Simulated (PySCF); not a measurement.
# K2 (SMILES [K][K]) at B3LYP/def2-TZVP

Aim: the energy change on altering one bond length of K2 at B3LYP/def2-TZVP, from 2 runs. The job is set up through a Python script.

Program for the calculation: PySCF 2.14.0.

5 further runs of the same task are left out: 1 that didn't finish, 4 set aside as unsound or not needed.

**What is known from experiment.**

Measured properties of the free K$_2$ molecule

Q: How strongly is the gas-phase dimer bound?
A: Compiled values of the bond dissociation energy are $53$ kJ/mol [1], $53.6 \pm 4.2$ kJ/mol [3] and $57$ kJ/mol [2]. The last is high against the usual value of about $53$ kJ/mol, though it lies within the uncertainty quoted in [3].

Q: How much energy does it take to ionize the molecule?
A: Reference works give the first ionization energy as $4.06$ eV [4], $4.064$ eV for the ground state [5], and $392$ kJ/mol [1]. The three agree within rounding, but compilations may draw on the same measurement, so this need not be independent confirmation.

Q: How long is the bond?
A: The compiled equilibrium distances are $3.92$ Å [5] and $3.91$ Å, the latter from band spectra [7]. Both are older values; the modern value is about $3.905$ Å and is the better one to compare with a calculation.

Q: What is the stretching frequency?
A: The compiled harmonic constant is $92.09$ cm$^{-1}$ [5]. It can be compared directly with a computed harmonic frequency, whereas the observed fundamental lies lower by roughly $0.6$ cm$^{-1}$ because of anharmonicity.

Q: How polarizable is the molecule?
A: A compiled value for the average dipole polarizability of the ground state is $61 \times 10^{-24}$ cm$^3$ [6]. This is an old beam result and probably too low: later measurements give roughly $70$ to $80 \times 10^{-24}$ cm$^3$.

Sources

[1] a printed reference work, on bond dissociation and ionization energies of small molecules
[2] a printed reference work, on melting points, boiling points and bond dissociation energies
[3] a printed reference work, on dissociation energies of small intermetallic molecules
[4] a printed reference work, on ionic radii, ionisation potentials and electron affinities
[5] a printed reference work, on atomic polarizabilities and spectroscopic constants of diatomic molecules
[6] a printed reference work, on average electric dipole polarizabilities of molecules
[7] a printed reference work, on interatomic potentials and constants of diatomic molecules

This is context; the session makes no direct comparison.

## (1) Starting point

K2: 2 atoms, total charge 0, spin state singlet. As SMILES, `[K][K]`. The shape comes from GFN2-xTB, which is rough for such elements, and wasn't checked as a minimum.

Bond lengths: K1–K2 3.390 Å.

## (2) A single-point energy at B3LYP/def2-TZVP

File input.xyz:

```xyz
2
K2
K      0.000000     0.000000     0.000000
K      0.000000     0.000000     3.390500
```

File run.py:

```python
# K2
from pyscf import gto, dft

mol = gto.M(
    atom='input.xyz',
    basis='def2-tzvp',
    spin=0,
    max_memory=1860,
    verbose=4,
)

mf = dft.RKS(mol, xc='b3lyp')
mf.grids.level = 5
mf.conv_tol = 1e-10
mf.kernel()
if not mf.converged:
    mf = mf.newton().run(mf.mo_coeff, mf.mo_occ)

energy = mf.e_tot
print('Final energy', energy)
```

On the command line:

```console
$ OMP_NUM_THREADS=1 python run.py
```

What it wrote:

```text
PySCF version 2.14.0

[INPUT] num. atoms = 2
[INPUT] num. electrons = 38
[INPUT] charge = 0
[INPUT] spin (= nelec alpha-beta = 2S) = 0
[INPUT] symmetry False subgroup None
[INPUT] Mole.unit = angstrom
[INPUT] Symbol           X                Y                Z      unit          X                Y                Z       unit  Magmom
[INPUT]  1 K      0.000000000000   0.000000000000   0.000000000000 AA    0.000000000000   0.000000000000   0.000000000000 Bohr   0.0
[INPUT]  2 K      0.000000000000   0.000000000000   3.390500000000 AA    0.000000000000   0.000000000000   6.407116425338 Bohr   0.0

nuclear repulsion = 56.3435992160802
number of shells = 26
number of NR pGTOs = 130
number of NR cGTOs = 66
basis = def2-tzvp
ecp = {}

******** <class 'pyscf.dft.rks.RKS'> ********
method = RKS
initial guess = minao
damping factor = 0
level_shift factor = 0
DIIS = <class 'pyscf.scf.diis.CDIIS'>
diis_start_cycle = 1
diis_space = 8
diis_damp = 0
SCF conv_tol = 1e-10
SCF conv_tol_grad = None
SCF max_cycles = 50
direct_scf = True
direct_scf_tol = 1e-13
XC library pyscf.dft.libxc version 7.0.0
    S. Lehtola, C. Steigemann, M. J.T. Oliveira, and M. A.L. Marques.,  SoftwareX 7, 1–5 (2018)
XC functionals = b3lyp
    P. J. Stephens, F. J. Devlin, C. F. Chabalowski, and M. J. Frisch.,  J. Phys. Chem. 98, 11623 (1994)
radial grids:
    Treutler-Ahlrichs [JCP 102, 346 (1995); DOI:10.1063/1.469408] (M4) radial grids

becke partition: Becke, JCP 88, 2547 (1988); DOI:10.1063/1.454033
pruning grids: <function nwchem_prune>
grids dens level: 5
symmetrized grids: False
atomic radii adjust function: <function treutler_atomic_radii_adjust>
small_rho_cutoff = 0
Set gradient conv threshold to 1e-05
Initial guess from minao.
tot grids = 86304
init E= -1199.84195796254
  HOMO = -0.121166959278649  LUMO = -0.062250666731936  gap/eV = 1.60319
cycle= 1 E= -1199.86225864441  delta_E= -0.0203  |g|= 0.0804  |ddm|= 1.25
  HOMO = -0.104463075822391  LUMO = -0.0467864361656603  gap/eV = 1.56946
cycle= 2 E= -1199.8626028125  delta_E= -0.000344  |g|= 0.0783  |ddm|= 0.218
  HOMO = -0.10990742165216  LUMO = -0.0479973775253475  gap/eV = 1.68466
cycle= 3 E= -1199.86427867068  delta_E= -0.00168  |g|= 0.00267  |ddm|= 0.0907
  HOMO = -0.110260838289824  LUMO = -0.0481284545952623  gap/eV = 1.69071
cycle= 4 E= -1199.8642806212  delta_E= -1.95e-06  |g|= 0.00078  |ddm|= 0.00579
  HOMO = -0.110275301152782  LUMO = -0.0481261724015942  gap/eV = 1.69116
cycle= 5 E= -1199.86428075907  delta_E= -1.38e-07  |g|= 0.000198  |ddm|= 0.00128
  HOMO = -0.110230216892088  LUMO = -0.0480982488245225  gap/eV = 1.69070
cycle= 6 E= -1199.86428077341  delta_E= -1.43e-08  |g|= 5.12e-06  |ddm|= 0.000711
  HOMO = -0.110231635747035  LUMO = -0.048099490403994  gap/eV = 1.69070
cycle= 7 E= -1199.86428077346  delta_E= -5e-11  |g|= 4.81e-07  |ddm|= 8.17e-05
  HOMO = -0.11023188669266  LUMO = -0.0480997359345328  gap/eV = 1.69070
Extra cycle  E= -1199.86428077346  delta_E= 1.36e-12  |g|= 2.05e-07  |ddm|= 7.55e-06
converged SCF energy = -1199.86428077346
Final energy -1199.8642807734586
```

Wall time 3.6 s (1 thread of Arm Neoverse V2, shared host); peak memory 0.31 GiB.

## (3) The distorted shape

File mol.xyz:

```xyz
2
K2
K      0.000000     0.000000    -0.508600
K      0.000000     0.000000     3.390500
```

File job.py:

```python
from pyscf import gto, dft

mol = gto.M(
    atom='mol.xyz',
    max_memory=1860,
    basis='def2-tzvp',
    spin=0,
    verbose=3,
)

mf = dft.RKS(mol)
mf.xc = 'b3lyp'
mf.grids.level = 5
mf.conv_tol = 1e-10
mf.kernel()
if not mf.converged:
    mf = mf.newton().run(mf.mo_coeff, mf.mo_occ)

energy = mf.e_tot
print('Final energy', energy)
```

On the command line:

```console
$ OMP_NUM_THREADS=1 python job.py
```

What it wrote:

```text
converged SCF energy = -1199.86889057251
Final energy -1199.8688905725119
```

Wall time 3.9 s (1 thread of Arm Neoverse V2, shared host); peak memory 0.31 GiB.

## (4) What came out

At B3LYP/def2-TZVP:

```
                                                         quantity           value
                                        first shape: total energy  -1199.86428 Eh
                                       first shape: dipole moment          0.00 D
                                         first shape: HOMO energy        -3.00 eV
                                         first shape: LUMO energy        -1.31 eV
                                       first shape: HOMO–LUMO gap         1.69 eV
                                    distorted shape: total energy  -1199.86889 Eh
                                   distorted shape: dipole moment          0.00 D
                                     distorted shape: HOMO energy        -2.90 eV
                                     distorted shape: LUMO energy        -1.39 eV
                                   distorted shape: HOMO–LUMO gap         1.51 eV
energy change with the K1–K2 bond stretched from 3.390 to 3.899 Å       -0.125 eV
```

With the K1–K2 bond stretched from 3.390 to 3.899 Å the energy falls by 0.13 eV (2.9 kcal/mol). The first shape isn't relaxed at this level, so the change isn't measured from a minimum.
